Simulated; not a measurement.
# KCl: optics and band edges

Aim: levels on a fine mesh, and what follows from them: optical spectra of independent particles, band edges or the Fermi surface. Runs: cell and atoms relaxed (PAW); reference run (PAW); unstrained (PAW); all lengths changed by -0.5 % (PAW); all lengths changed by +0.5 % (PAW); z strained by -0.5 %, x and y held (PAW); z strained by +0.5 %, x and y held (PAW); equal xy, yz and zx engineering shears of -0.5 % (PAW); equal xy, yz and zx engineering shears of +0.5 % (PAW); atom 1 moved by (0.010, 0.010, 0.010) Å (PAW); atom 1 moved by (-0.010, -0.010, -0.010) Å (PAW).

Method: DFT PBEsol, frozen-core PAW, scalar-relativistic unless said.

1 further run of the same task is left out (it didn't finish).

**The experiment to reproduce.**

A printed reference work, monograph reports, for a bulk crystal of KCl: band gap 8.68 eV.

How close the calculation comes is told below.

## (1) The starting structure

Symmetry: Fm-3m, No. 225, cubic system. The conventional cell has a = 6.293 Å, b = 6.293 Å, c = 6.293 Å, α = 90.00°, β = 90.00°, γ = 90.00°. K (site symmetry m-3m) is surrounded by 6 Cl at 3.15 Å. Around Cl (site symmetry m-3m) lie 6 K at 3.15 Å.

Structure file:

```
CELL_PARAMETERS angstrom
0.00000 3.14647 3.14647
3.14647 0.00000 3.14647
3.14647 3.14647 0.00000
ATOMIC_POSITIONS crystal
K 0.00000 0.00000 0.00000
Cl 0.50000 0.50000 0.50000
```

Cartesian axes are those of the input's lattice vectors. The structure goes back to a database entry.

## (2) Cell and atoms relaxed, PAW

input.yaml reads:

```yaml
crystal:
  lattice:
    - [0.0, 3.14647, 3.14647]
    - [3.14647, 0.0, 3.14647]
    - [3.14647, 3.14647, 0.0]
  atoms:
    - { symbol: K, position: [0.0, 0.0, 0.0] }
    - { symbol: Cl, position: [0.5, 0.5, 0.5] }
kpoints:
  mp_grid: { grid: [12, 12, 12] }
scf:
  occupations: { method: fermi_dirac, width: 0.1 }
hamiltonian:
  xc: pbesol
  pseudopotentials: { kind: paw }
relax:
  f_tol: 0.002
  max_steps: 80
  cell: {}
output:
  forces: true
  stress: true
  write_density: true
  write_potential: true
  elf: true
  volumetric_format: npy
```

Launch:

```
dft run input.yaml --threads 1 --pin off --max-ram 3072MiB --backend cpu --events-out ev --progress --plain --runs-dir out
```

Log:

```text
Engine: dft
Pseudopotentials: kind: paw
Pseudopotential: K, paw, valence charge 9, recommended cutoff 420 eV (normal), K.paw
Pseudopotential: Cl, paw, valence charge 7, recommended cutoff 420 eV (normal), Cl.paw
Functional definition: PBEsol
  exchange = pbesol_x
  correlation = pbesol_c
Crystal: 2 atoms, lattice volume = 62.302 Å³
Basis set: ecut = 420 eV, 1243 PW (Γ), exchange–correlation on 60×60×60 points (8 copies of the dense FFT grid, shifted against one another)
Bands: 12, of which v1, the nominal top of the filled ones, is band 8 counted from 1 (7 counted from 0)
Symmetry: 48 space group operations
Space group: Fm-3m (ITA 225), of the structure as read, at distance tolerance 4.0e-5 Å
k-points: 72 of 1728
Non-local potential: K, projectors of the file, l = 0: 3, l = 1: 2, l = 2: 2
Non-local potential: Cl, projectors of the file, l = 0: 2, l = 1: 2, l = 2: 2
PAW form: soft (Blöchl's): semilocal exchange-correlation on the pseudo side does not see the compensation charge
PAW frozen core: K, regenerated for the run's functional, and the local potential with it (the file was generated under x = pbe(κ = 0.804, μ = 0.2195149727645171), c = pbe(β = 0.06672455060314922))
PAW frozen core: Cl, regenerated for the run's functional, and the local potential with it (the file was generated under x = pbe(κ = 0.804, μ = 0.2195149727645171), c = pbe(β = 0.06672455060314922))
PAW one-centre angular grid: K, 110 points (default); XC on 64 Gauss nodes
PAW one-centre angular grid: Cl, 110 points (default); XC on 64 Gauss nodes
Initial density: superposition of atomic densities (neutral atoms: chi_scale 0, normalization atom), corrected by the library's trained network
Initial wavefunctions: pseudopotential atomic-orbital guess
Functional: x = pbesol(κ = 0.804, μ = 0.12345679012345678), c = pbesol(β = 0.046)
SCF iter   1: F=—  HF=-2580.742387 eV  |F-HF|=—  |Δ(HF+E_count)|=         —  Δρ=3.09e-3  dr2=7.92e-3  ethr=1.77e-3  ⟨swp⟩=5.6  Hψ=5363  notcnv=0
preconditioner: auto → none  [insulator: Δε(μ)=4.960 eV  Ē_g=15.099 eV  σ=0.100 eV  W_gap=1.00  n_scr=14 (ndim 8)  ℏωp=17.6 eV  f_vac=0.081  D(μ)=0.00/eV (n_scr^D=0)  ε∞_Penn≈2.4]
SCF iter   2: F=—  HF=-2580.739317 eV  |F-HF|=—  |Δ(HF+E_count)|=   3.07e-3  Δρ=9.55e-4  dr2=2.66e-4  ethr=4.95e-5  ⟨swp⟩=2.5  Hψ=1808  notcnv=0
SCF iter   3: F=—  HF=-2580.739272 eV  |F-HF|=—  |Δ(HF+E_count)|=   4.49e-5  Δρ=3.82e-4  dr2=4.20e-5  ethr=1.66e-6  ⟨swp⟩=2.2  Hψ=1366  notcnv=0
SCF iter   4: F=—  HF=-2580.739272 eV  |F-HF|=—  |Δ(HF+E_count)|=   4.44e-7  Δρ=6.04e-5  dr2=1.05e-6  ethr=2.62e-7  ⟨swp⟩=2.0  Hψ=1244  notcnv=0
iter 5 did not close the SCF: its close was put off for the readings that it lacked (scf_convergence_deferred on its scf_iter line)
SCF iter   5: F=-2580.739272 eV  HF=-2580.739272 eV  |F-HF|=1.38e-8  |Δ(HF+E_count)|=   1.16e-7  Δρ=5.10e-6  dr2=8.95e-9  ethr=6.58e-9  ⟨swp⟩=2.9  Hψ=1405  notcnv=0
SCF iter   6: F=-2580.739272 eV  HF=-2580.739272 eV  |F-HF|=3.28e-10  |Δ(HF+E_count)|=   1.66e-8  Δρ=8.57e-7  dr2=4.88e-10  ethr=5.59e-11  ⟨swp⟩=5.0  Hψ=4459  notcnv=0
SCF 1 converged in 6 iterations: F = -2580.739272 eV  dr2 = 4.88e-10
relax step   1: F+E_penalty+E_count = -2580.73927167 eV  Δ(F+E_penalty+E_count) = +0.000e0 eV  max|allowed force component| = 1.591e-29 eV/Å  Δτ_max = 0.0000 Å  P = -0.410 GPa  Ω = 62.302 Å³  (6 SCF iters, dr2 threshold 1.00e-7 eV, accepted)
Crystal: 2 atoms, lattice volume = 61.562 Å³
Initial density: handed on by an earlier stage of this run
Initial wavefunctions: those handed on with the density
iter 1 solved again at ethr=9.20e-7 eV; its pass at ethr=3.10e-3 eV (dr2=1.47e-4 eV) is discarded
SCF iter   1: F=—  HF=-2580.740761 eV  |F-HF|=—  |Δ(HF+E_count)|=         —  Δρ=3.23e-4  dr2=1.51e-4  ethr=9.20e-7  ⟨swp⟩=2.1  Hψ=6062  notcnv=0
preconditioner: auto → none  [insulator: Δε(μ)=5.048 eV  Ē_g=15.163 eV  σ=0.100 eV  W_gap=1.00  n_scr=14 (ndim 8)  ℏωp=17.7 eV  f_vac=0.075  D(μ)=0.00/eV (n_scr^D=0)  ε∞_Penn≈2.4]
SCF iter   2: F=—  HF=-2580.740706 eV  |F-HF|=—  |Δ(HF+E_count)|=   5.59e-5  Δρ=1.61e-4  dr2=1.41e-5  ethr=9.20e-7  ⟨swp⟩=2.0  Hψ=1275  notcnv=0
SCF iter   3: F=—  HF=-2580.740705 eV  |F-HF|=—  |Δ(HF+E_count)|=   6.24e-7  Δρ=6.21e-5  dr2=2.13e-6  ethr=8.79e-8  ⟨swp⟩=2.0  Hψ=1080  notcnv=0
SCF iter   4: F=-2580.740706 eV  HF=-2580.740706 eV  |F-HF|=1.00e-7  |Δ(HF+E_count)|=   9.91e-7  Δρ=1.33e-5  dr2=1.41e-7  ethr=1.25e-9  ⟨swp⟩=6.0  Hψ=5070  notcnv=0
SCF 2 converged in 4 iterations: F = -2580.740706 eV  dr2 = 1.41e-7
relax step   2: F+E_penalty+E_count = -2580.74070606 eV  Δ(F+E_penalty+E_count) = -1.434e-3 eV  max|allowed force component| = 1.026e-29 eV/Å  Δτ_max = 0.0000 Å  P = -0.208 GPa  Ω = 61.562 Å³  energy of the carried Pulay correction = +3.379e-6 eV  (4 SCF iters, dr2 threshold 2.00e-7 eV, accepted)
Crystal: 2 atoms, lattice volume = 60.817 Å³
iter 1 solved again at ethr=9.40e-7 eV; its pass at ethr=3.10e-3 eV (dr2=1.50e-4 eV) is discarded
SCF iter   1: F=—  HF=-2580.741228 eV  |F-HF|=—  |Δ(HF+E_count)|=         —  Δρ=3.28e-4  dr2=1.54e-4  ethr=9.40e-7  ⟨swp⟩=2.1  Hψ=6053  notcnv=0
preconditioner: auto → none  [insulator: Δε(μ)=5.087 eV  Ē_g=15.189 eV  σ=0.100 eV  W_gap=1.00  n_scr=14 (ndim 8)  ℏωp=17.8 eV  f_vac=0.072  D(μ)=0.00/eV (n_scr^D=0)  ε∞_Penn≈2.4]
SCF iter   2: F=—  HF=-2580.741171 eV  |F-HF|=—  |Δ(HF+E_count)|=   5.67e-5  Δρ=1.67e-4  dr2=1.50e-5  ethr=9.40e-7  ⟨swp⟩=2.0  Hψ=1279  notcnv=0
SCF iter   3: F=—  HF=-2580.741173 eV  |F-HF|=—  |Δ(HF+E_count)|=   2.27e-6  Δρ=6.43e-5  dr2=2.28e-6  ethr=9.39e-8  ⟨swp⟩=2.0  Hψ=1080  notcnv=0
SCF iter   4: F=—  HF=-2580.741174 eV  |F-HF|=—  |Δ(HF+E_count)|=   1.27e-6  Δρ=1.78e-5  dr2=2.48e-7  ethr=1.42e-8  ⟨swp⟩=2.9  Hψ=1474  notcnv=0
SCF iter   5: F=-2580.741175 eV  HF=-2580.741175 eV  |F-HF|=1.72e-8  |Δ(HF+E_count)|=   1.81e-7  Δρ=3.10e-6  dr2=7.68e-9  ethr=6.75e-10  ⟨swp⟩=8.0  Hψ=4724  notcnv=0
SCF 3 converged in 5 iterations: F = -2580.741175 eV  dr2 = 7.68e-9
relax step   3: F+E_penalty+E_count = -2580.74117463 eV  Δ(F+E_penalty+E_count) = -4.686e-4 eV  max|allowed force component| = 2.991e-30 eV/Å  Δτ_max = 0.0000 Å  P = +0.010 GPa  Ω = 60.817 Å³  energy of the carried Pulay correction = +6.821e-6 eV  (5 SCF iters, dr2 threshold 1.08e-7 eV, accepted)
Initial wavefunctions: pseudopotential atomic-orbital guess (no wavefunctions were taken with the density)
iter 1 solved again at ethr=5.48e-7 eV; its pass at ethr=3.10e-3 eV (dr2=8.77e-5 eV) is discarded
SCF iter   1: F=—  HF=-2580.741166 eV  |F-HF|=—  |Δ(HF+E_count)|=         —  Δρ=4.16e-6  dr2=9.39e-9  ethr=5.48e-7  ⟨swp⟩=2.8  Hψ=7490  notcnv=0
eigensolver tolerance schedule: the retry pair's looser diagonalisation over-reported the residual by 9338.54 of it (diagonalisation noise at an unbounded share of the residual, at the tolerance the schedule requests for it); recorded, not acted on — ethr = c·dr2/N_el stays at c = 1.0e-1
preconditioner: auto → none  [insulator: Δε(μ)=5.103 eV  Ē_g=15.192 eV  σ=0.100 eV  W_gap=1.00  n_scr=14 (ndim 8)  ℏωp=17.8 eV  f_vac=0.075  D(μ)=0.00/eV (n_scr^D=0)  ε∞_Penn≈2.4]
SCF iter   2: F=—  HF=-2580.741169 eV  |F-HF|=—  |Δ(HF+E_count)|=   2.56e-6  Δρ=2.26e-6  dr2=2.20e-9  ethr=5.87e-11  ⟨swp⟩=2.9  Hψ=1652  notcnv=0
SCF iter   3: F=—  HF=-2580.741169 eV  |F-HF|=—  |Δ(HF+E_count)|=   6.46e-9  Δρ=8.54e-7  dr2=6.69e-10  ethr=1.37e-11  ⟨swp⟩=2.5  Hψ=1242  notcnv=0
SCF iter   4: F=—  HF=-2580.741169 eV  |F-HF|=—  |Δ(HF+E_count)|=   1.08e-9  Δρ=2.52e-7  dr2=3.06e-11  ethr=4.18e-12  ⟨swp⟩=2.0  Hψ=1368  notcnv=0
SCF iter   5: F=-2580.741169 eV  HF=-2580.741169 eV  |F-HF|=2.27e-12  |Δ(HF+E_count)|=  8.64e-12  Δρ=8.17e-8  dr2=3.19e-12  ethr=1.00e-12  ⟨swp⟩=5.0  Hψ=3099  notcnv=0
SCF 4 converged in 5 iterations: F = -2580.741169 eV  dr2 = 3.19e-12
relax step   4: F+E_penalty+E_count = -2580.74116881 eV  Δ(F+E_penalty+E_count) = +5.820e-6 eV  max|allowed force component| = 4.306e-30 eV/Å  Δτ_max = 0.0000 Å  P = +0.010 GPa  Ω = 60.817 Å³  stress off target by 1.03e-2 GPa  SCF on the basis re-selected at this cell (its energy is not comparable with the rows above)  (5 SCF iters)
basis re-selected at this cell: Δ(F+E_penalty+E_count) = +5.820e-6 eV, ΔP = -0.000 GPa vs the last step (what re-selecting the basis moved, of the pressure what is left beyond the Pulay correction that the steps carried, after the strain that the cell walked since its last selection, with what the two solves' SCF thresholds leave and, on support functions, any second-order correction that the steps lacked; it is no measure of the basis error at this ecutwfc). This SCF's stress stands 1.03e-2 GPa from its target on what of the cell is left free (relax.cell.stress_tol is 5.00e-2 GPa) and its largest allowed force component is 4.31e-30 eV/Å (relax.f_tol is 2.00e-3 eV/Å): within both
SCF converged after 5 iterations
Free energy (F): -2580.741169 eV
Harris-Foulkes:  -2580.741169 eV  (|F-HF|=2.27e-12)
Internal energy: -2580.741169 eV  (E = F + TS)
E sigma→0 (E₀):  -2580.741169 eV
Fermi energy:    3.727055 eV
--- Per-component energies (eV) ---
  E_band       = -128.954570
  E_kinetic    = 415.453845
  E_local      = -824.360033  (includes V_loc(G=0)·N_el)
  E_nonlocal   = 42.423379
  E_hartree    = 275.017036
  E_xc         = -240.029961
  E_vxc        = -285.790912  (∫ρ·V_xc dr)
  E_paw        = -1403.639434  (= ΣΔE_a)
  E_vpaw       = -26.714984  (= ΣTr[D̂ρ^β])
  E_aug_tail   = 0.000090  (compensation charges beyond the density's cutoff)
  E_ewald      = -845.792408
  E_core_change = 0.186317  (= ΣΔE_core)
  E_smearing   = -0.000000  (= −TS)
  E_closure    = 0.000000  (closes the sum)
  Σ components = -2580.741169   (vs F -2580.741169, Δ=0.00e0)
--- Forces (eV/Å), atoms counted from 1 ---
  atom   1  K     -0.00000000     0.00000000    -0.00000000
  atom   2  Cl     0.00000000    -0.00000000     0.00000000
  max |Σ_I F_I| component: 7.17e-30 eV/Å
--- Stress (GPa, compression-positive) ---
        0.010296      -0.000000      -0.000000
       -0.000000       0.010296      -0.000000
       -0.000000      -0.000000       0.010296
  P = ⅓ Tr σ = 0.0103 GPa (0.103 kbar)
--- Band table (eV; the first three rows and the last of 72) ---
  k-point 0: bands = ["-26.0342", "-11.1704", "-9.5638", "-9.5638", "-9.5638", "0.9488", "0.9488", "0.9488", "6.0525", "9.2335", "9.2335", "9.2335"]
  k-point 1: bands = ["-26.0334", "-11.1850", "-9.5645", "-9.5645", "-9.5454", "0.8521", "0.9233", "0.9233", "6.2317", "9.1687", "9.3236", "9.3236"]
  k-point 2: bands = ["-26.0311", "-11.2234", "-9.5664", "-9.5664", "-9.4964", "0.6100", "0.8550", "0.8550", "6.7091", "9.0517", "9.5869", "9.5869"]
  k-point 71: bands = ["-26.0179", "-11.1627", "-9.6769", "-9.6769", "-9.4707", "0.4253", "0.4504", "0.4504", "8.8827", "8.8827", "10.3868", "10.8205"]
--- Relaxed structure (3 steps of the walk, 3 accepted, 1 SCFs on fresh bases) ---
  F+E_penalty+E_count = -2580.74116881 eV   max|allowed force component| = 4.306e-30 eV/Å   (the final SCF, on the basis selected at the relaxed cell)
  cell:  # Å, volume = 60.8173 Å³
    - [-3.2797942626540804e-33, 3.121278065114556, 3.121278065114556]
    - [3.121278065114556, -2.5282268878019815e-33, 3.121278065114556]
    - [3.121278065114556, 3.121278065114556, -6.305522890708291e-33]
  atoms:
    - { symbol: K, position: [4.0806150901059014e-35, -3.570538203836459e-35, -3.5705382038522324e-35] }
    - { symbol: Cl, position: [0.5, 0.5, 0.5] }
```

It took 11 s on 1 thread of Arm Neoverse V1, shared host; peak memory 0.35 GiB.

Step by step:

| step | energy from step 1 (eV/cell) | largest force component (eV/Å) | pressure (GPa) | volume (Å³) |
| --- | --- | --- | --- | --- |
| 1 | 0.0000 | 0.0000 | -0.41 | 62.30 |
| 2 | -0.0014 | 0.0000 | -0.21 | 61.56 |
| 3 | -0.0019 | 0.0000 | 0.01 | 60.82 |
| 4 | -0.0019 | 0.0000 | 0.01 | 60.82 |

Step 1 is the start. Step 4 repeats the geometry before on a plane-wave basis chosen anew for that cell, so the energy can jump there without any move; the table keeps such jumps.

| input's cell | before | after | change |
| --- | --- | --- | --- |
| a (Å) | 4.450 | 4.414 | -0.8 % |
| b (Å) | 4.450 | 4.414 | -0.8 % |
| c (Å) | 4.450 | 4.414 | -0.8 % |
| volume (Å³/atom) | 31.15 | 30.41 | -2.4 % |

[end of part 1 of 3]
